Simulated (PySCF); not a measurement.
# U-r2SCAN/STO-3G run of CH3S (SMILES C[S])

What is the energy change on altering one bond length of CH3S at U-r2SCAN/STO-3G? The job is set up through a Python script.

Program for the calculation: PySCF 2.14.0.

14 further runs of the same task are left out: 2 that didn't finish, 12 set aside as unsound or not needed.

**What is known from experiment.**

Two compiled values of the gas-phase enthalpy of formation at 298 K differ by 18.4 kJ/mol: 143.1 ± 8.4 kJ/mol [1] and 124.7 ± 1.7 kJ/mol [2]. The higher one is old, and the lower one agrees with the modern value of about 125 kJ/mol and is to be preferred. The adiabatic ionisation energy, a compiled value from ZEKE photoelectron spectroscopy of the gas-phase radical, is 9.2649 ± 0.001 eV [3]; the compiled electron affinity is 1.861 ± 0.004 eV [4]. Spin-orbit splitting of the ²E ground state lowers the radical's lowest level by roughly 0.02 eV, so a calculation without it gives too small an ionisation energy and too large an electron affinity.

The spectra are of radicals made by pyrolysis of CH₃SNO and trapped in solid matrices at 10 K. In N₂, infrared fundamentals lie at 783.0, 1053.4 and 1398.3 cm⁻¹ [5]. In Ar, a weak absorption with pronounced vibrational structure peaks at 375 nm and is assigned to the A ²A₁ ← X̃²E transition, in accord with an earlier multireference calculation [5]. This is a band maximum in a matrix, not an adiabatic excitation energy. The reported onset near 450 nm should not be taken as the origin either, as it lies far to the red of the gas-phase origin, which is at roughly 380 nm. A second, stronger band at 270 nm is overlaid by fine structure of S₂, a by-product of the radical's fragmentation [5], which makes its maximum a less clean point of comparison.

Sources

[1] a printed reference work, on heats of formation of free radicals
[2] a printed reference work, on enthalpies of formation of free radicals
[3] a printed reference work, on photoelectron spectroscopy and thermochemistry of reactive organic molecules
[4] a printed reference work, on electron affinities of molecules and radicals
[5] "Spectroscopic characterization of two peroxyl radicals during the O2-oxidation of the methylthio radical" (2022, doi:10.1038/s42004-022-00637-z)

This is context; the session makes no direct comparison.

## (1) The system as given

CH3S: 5 atoms, total charge 0, spin state doublet. SMILES: `C[S]`. Geometry: relaxed at GFN2-xTB.

Bond lengths: C1–S2 1.793 Å, C1–H3 1.087 Å, C1–H4 1.087 Å, C1–H5 1.087 Å. Angles: S2–C1–H3 108.9°, S2–C1–H4 108.9°, S2–C1–H5 108.9°, H3–C1–H4 110.1°, H3–C1–H5 110.0°, H4–C1–H5 110.1°.

## (2) A single-point energy at U-r2SCAN/STO-3G

Contents of start.xyz:

```xyz
5
CH3S
C     -0.127110     0.029280     0.068910
S      1.417500    -0.326450    -0.769260
H     -0.250650    -0.671190     0.890940
H     -0.944870    -0.078820    -0.639560
H     -0.094870     1.047190     0.448970
```

Contents of job.py:

```python
from pyscf import gto, dft

molecule = gto.M(
    atom='start.xyz',
    max_memory=1860,
    verbose=4,
    spin=1,
    basis='sto-3g',
)

ks = dft.UKS(molecule)
ks.xc = 'r2scan'
ks.conv_tol = 1e-10
ks.grids.level = 5
ks.kernel()
if not ks.converged:
    ks = ks.newton().run(ks.mo_coeff, ks.mo_occ)

etot = ks.e_tot
print('Final energy', etot)
```

On the command line:

```bash
$ OMP_NUM_THREADS=1 python job.py
```

Standard output:

```text
PySCF version 2.14.0

[... 56 lines left out ...]
WARN: beta  nocc = 12  HOMO -0.203474065158445 >= LUMO -0.203471290734181
[... 1 line left out ...]
WARN: HOMO -0.203471290734182 >= LUMO -0.203471290734181
[... 58 lines left out ...]
converged SCF energy = -433.123654724547  <S^2> = 0.7514331  2S+1 = 2.0014326
Final energy -433.1236547245467
```

It took 12 s on 1 thread of Intel Xeon Platinum 8259CL at 2.50GHz (Skylake/Cascade Lake), shared host; peak memory 0.21 GiB.

## (3) The distorted shape at the same level

Contents of input.xyz:

```xyz
5

C     -0.028275     0.589675    -0.588737
S      1.516335     0.233945    -1.426907
H     -0.250650    -0.671190     0.890940
H     -0.846035     0.481575    -1.297207
H      0.003965     1.607585    -0.208677
```

Contents of run.py:

```python
from pyscf import gto, dft

mol = gto.M(
    atom='input.xyz',
    charge=0,
    spin=1,
    basis='sto-3g',
    max_memory=1860,
    verbose=3,
)

ks = dft.UKS(mol, xc='r2scan')
ks.conv_tol = 1e-10
ks.grids.level = 5
ks.kernel()
if not ks.converged:
    ks = ks.newton().run(ks.mo_coeff, ks.mo_occ)

e_final = ks.e_tot
print('E = %.10f Eh' % e_final)
```

On the command line:

```bash
$ OMP_NUM_THREADS=1 python run.py
```

Standard output:

```text
converged SCF energy = -432.976386427584  <S^2> = 0.96192402  2S+1 = 2.2017484
E = -432.9763864276 Eh
```

Run time: 12 s. Hardware: 1 thread of Intel Xeon Platinum 8259CL at 2.50GHz (Skylake/Cascade Lake), shared host; peak memory 0.21 GiB.

## (4) Results

Level: U-r2SCAN/STO-3G.

| quantity | value |
| --- | --- |
| first shape: total energy | -433.12365 Eh |
| first shape: dipole moment | 0.75 D |
| first shape: HOMO energy (highest over α and β) | -1.36 eV |
| first shape: LUMO energy (lowest over α and β) | -0.47 eV |
| first shape: ⟨S²⟩ | 0.751 |
| distorted shape: total energy | -432.97639 Eh |
| distorted shape: dipole moment | 0.63 D |
| distorted shape: HOMO energy (highest over α and β) | -1.55 eV |
| distorted shape: LUMO energy (lowest over α and β) | -0.74 eV |
| distorted shape: ⟨S²⟩ | 0.962 |
| energy change with the C1–H3 bond stretched from 1.087 to 1.957 Å | 4.007 eV |

With the C1–H3 bond stretched from 1.087 to 1.957 Å the energy rises by 4.01 eV (92 kcal/mol). The first shape isn't relaxed at this level, so the change isn't measured from a minimum. The minimal basis adds a large error of its own. Mulliken charges (first shape) run from -0.34 on C1 to +0.09 on H3. ⟨S²⟩ (distorted shape) is 0.96 where a pure doublet has 0.75: the reference is spin-contaminated. Mulliken charges (distorted shape) run from -0.25 on C1 to +0.08 on H5; they depend strongly on the basis.
